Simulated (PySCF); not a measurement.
**NaI (Sodium Iodide) at CAM-B3LYP/def2-TZVP (core potential)**

Aim: the vertical ionisation energy of NaI (Sodium Iodide) at CAM-B3LYP/def2-TZVP (core potential), from 2 runs. The job is set up through a Python script.

The calculation is run with PySCF 2.14.0.

5 further runs of the same task are left out: 5 set aside as unsound or not needed.

**What is known from experiment.**

The values below are for the diatomic molecule in the gas phase and come from reference works; they suit a general comparison better than a fine test.

The equilibrium bond length $R_e$ is $2.711\ \text{Å}$ [7]. The electric dipole moment is $9.236\ \mathrm{D}$ [5], also given as $9.24\ \mathrm{D}$ [4]. The nuclear quadrupole coupling of $^{127}\mathrm{I}$ has a magnitude of $259.87\ \mathrm{MHz}$ [8]; this is an old value, and later measurements differ from it slightly.

The dissociation energy $D_0$, counted from the vibrational ground state, is $3.00\ \mathrm{eV}$ [7]. Another compilation gives the bond energy as $297\ \mathrm{kJ\,mol^{-1}}$ [6], or about $3.1\ \mathrm{eV}$. Spin-orbit coupling in the free iodine atom lowers the dissociation limit by about $0.3\ \mathrm{eV}$, so a calculation without it gives too strong a bond. Zero-point motion matters far less, placing $D_0$ only about $0.02\ \mathrm{eV}$ below the well depth.

The first ionisation energy is listed as $7.64\ \mathrm{eV}$ [3]. An appearance potential of $8.7 \pm 0.3\ \mathrm{eV}$ for the parent ion $\mathrm{NaI^+}$, measured on the vapour [2], is an old result from linear extrapolation and lies about $1\ \mathrm{eV}$ above the photoionisation threshold; the lower value is therefore preferred. The electron affinity of the molecule is $0.865 \pm 0.01\ \mathrm{eV}$ [1].

Sources

[1] a printed reference work, on electron affinities of molecules and radicals
[2] a printed reference work, on appearance potentials of alkali halide vapours
[3] a printed reference work, on ionisation energies of gas-phase atoms and small molecules
[4] a printed reference work, on molecular shape, bond polarity and dipole moments
[5] a printed reference work, on electric dipole moments of small molecules
[6] a printed reference work, on melting points, boiling points and bond dissociation energies
[7] a printed reference work, on ionic bonding in alkali halide molecules
[8] a printed reference work, on nuclear quadrupole coupling in diatomic halides

This is context; the session makes no direct comparison.

## 1. The molecule

The species is NaI (2 atoms), meant as a singlet with charge 0. As SMILES, `[Na][I]`. The shape comes from GFN2-xTB, which is rough for such elements, and wasn't checked as a minimum.

Bond lengths: Na1–I2 2.803 Å.

## 2. The energy at CAM-B3LYP/def2-TZVP (core potential)

File input.py:

```python
# Sodium Iodide
from pyscf import gto, dft

mol = gto.M(
    atom='''
Na     0.000000     0.000000     0.000000
I      0.000000     0.000000     2.803120
''',
    spin=0,
    basis='def2-tzvp',
    max_memory=1860,
    ecp={'I': 'def2-svp'},
    verbose=3,
)

mf = dft.RKS(mol)
mf.xc = 'cam-b3lyp'
mf.grids.level = 5
mf.conv_tol = 1e-10
mf.kernel()
if not mf.converged:
    mf = mf.newton().run(mf.mo_coeff, mf.mo_occ)

e_final = mf.e_tot
print('E(%s) = %.9f' % ('CAM-B3LYP', e_final))
```

Command:

```console
$ OMP_NUM_THREADS=1 python input.py
```

Standard output:

```text
converged SCF energy = -460.070556100824
E(CAM-B3LYP) = -460.070556101
```

Wall time 12 s (1 thread of Arm Neoverse V2, shared host); peak memory 0.38 GiB.

## 3. The doublet cation, same level

File calc.py:

```python
from pyscf import gto, dft

mol = gto.M(
    atom='Na 0.000000 0.000000 0.000000; I 0.000000 0.000000 2.803120',
    basis='def2-tzvp',
    verbose=4,
    spin=1,
    max_memory=1860,
    charge=1,
    ecp={'I': 'def2-svp'},
)

myscf = dft.UKS(mol)
myscf.xc = 'cam-b3lyp'
myscf.grids.level = 5
myscf.conv_tol = 1e-10
myscf.kernel()
if not myscf.converged:
    myscf = myscf.newton().run(myscf.mo_coeff, myscf.mo_occ)

e_final = myscf.e_tot
print('E = %.10f Eh' % e_final)
```

Command:

```console
$ OMP_NUM_THREADS=1 python calc.py
```

Standard output:

```text
PySCF version 2.14.0

[INPUT] num. atoms = 2
[INPUT] num. electrons = 35
[INPUT] charge = 1
[INPUT] spin (= nelec alpha-beta = 2S) = 1
[INPUT] symmetry False subgroup None
[INPUT] Mole.unit = angstrom
[INPUT] Symbol           X                Y                Z      unit          X                Y                Z       unit  Magmom
[INPUT]  1 Na     0.000000000000   0.000000000000   0.000000000000 AA    0.000000000000   0.000000000000   0.000000000000 Bohr   0.0
[INPUT]  2 I      0.000000000000   0.000000000000   2.803120000000 AA    0.000000000000   0.000000000000   5.297129094291 Bohr   0.0

nuclear repulsion = 51.9149137400468
number of shells = 28
number of NR pGTOs = 148
number of NR cGTOs = 82
basis = def2-tzvp
ecp = {'I': 'def2-svp'}

******** <class 'pyscf.dft.uks.UKS'> ********
method = UKS
initial guess = minao
damping factor = 0
level_shift factor = 0
DIIS = <class 'pyscf.scf.diis.CDIIS'>
diis_start_cycle = 1
diis_space = 8
diis_damp = 0
SCF conv_tol = 1e-10
SCF conv_tol_grad = None
SCF max_cycles = 50
direct_scf = True
direct_scf_tol = 1e-13
number electrons alpha = 18  beta = 17
XC library pyscf.dft.libxc version 7.0.0
    S. Lehtola, C. Steigemann, M. J.T. Oliveira, and M. A.L. Marques.,  SoftwareX 7, 1–5 (2018)
XC functionals = cam-b3lyp
    T. Yanai, D. P. Tew, and N. C. Handy.,  Chem. Phys. Lett. 393, 51 (2004)
radial grids:
    Treutler-Ahlrichs [JCP 102, 346 (1995); DOI:10.1063/1.469408] (M4) radial grids

becke partition: Becke, JCP 88, 2547 (1988); DOI:10.1063/1.454033
pruning grids: <function nwchem_prune>
grids dens level: 5
symmetrized grids: False
atomic radii adjust function: <function treutler_atomic_radii_adjust>
small_rho_cutoff = 0
Set gradient conv threshold to 1e-05
tot grids = 87424
init E= -417.672915096424
[... the frontier-level lines of each cycle are left out ...]


cycle= 1 E= -458.60432507328  delta_E= -40.9  |g|= 2.06  |ddm|= 13.4
cycle= 2 E= -459.16326447878  delta_E= -0.559  |g|= 1.63  |ddm|= 4.81
cycle= 3 E= -459.770695235854  delta_E= -0.607  |g|= 0.0468  |ddm|=  1.6
cycle= 4 E= -459.771290243708  delta_E= -0.000595  |g|= 0.0384  |ddm|= 0.077
cycle= 5 E= -459.771642671836  delta_E= -0.000352  |g|= 0.00273  |ddm|= 0.0202
cycle= 6 E= -459.771649022755  delta_E= -6.35e-06  |g|= 0.000852  |ddm|= 0.00574
cycle= 7 E= -459.771649535244  delta_E= -5.12e-07  |g|= 0.000237  |ddm|= 0.00167
cycle= 8 E= -459.7716495641  delta_E= -2.89e-08  |g|= 4.89e-05  |ddm|= 0.000374
cycle= 9 E= -459.771649566517  delta_E= -2.42e-09  |g|= 9.85e-06  |ddm|= 0.000122
cycle= 10 E= -459.771649566684  delta_E= -1.68e-10  |g|= 2.72e-06  |ddm|= 3.34e-05
cycle= 11 E= -459.7716495667  delta_E= -1.52e-11  |g|= 6.82e-07  |ddm|= 1.04e-05
Extra cycle  E= -459.771649566703  delta_E= -2.9e-12  |g|= 2.99e-07  |ddm|= 2.24e-06
converged SCF energy = -459.771649566703  <S^2> = 0.7526931  2S+1 = 2.0026913
E = -459.7716495667 Eh
```

It took 16 s on 1 thread of Arm Neoverse V2, shared host; peak memory 0.39 GiB.

## 4. Summary of results

At CAM-B3LYP/def2-TZVP (core potential):

```
                                          quantity          value
                         singlet NaI: total energy  -460.07056 Eh
                        singlet NaI: dipole moment         9.36 D
                          singlet NaI: HOMO energy       -7.06 eV
                          singlet NaI: LUMO energy       -1.47 eV
                        singlet NaI: HOMO–LUMO gap        5.59 eV
                      doublet cation: total energy  -459.77165 Eh
doublet cation: HOMO energy (highest over α and β)      -14.11 eV
 doublet cation: LUMO energy (lowest over α and β)       -9.32 eV
                              doublet cation: ⟨S²⟩          0.753
vertical ionisation energy (to the doublet cation)       8.134 eV
```

What this shows: The vertical ionisation energy comes to 8.13 eV (188 kcal/mol). −ε(HOMO) before ionisation, 7.06 eV, is 1.07 eV below this ionisation energy.
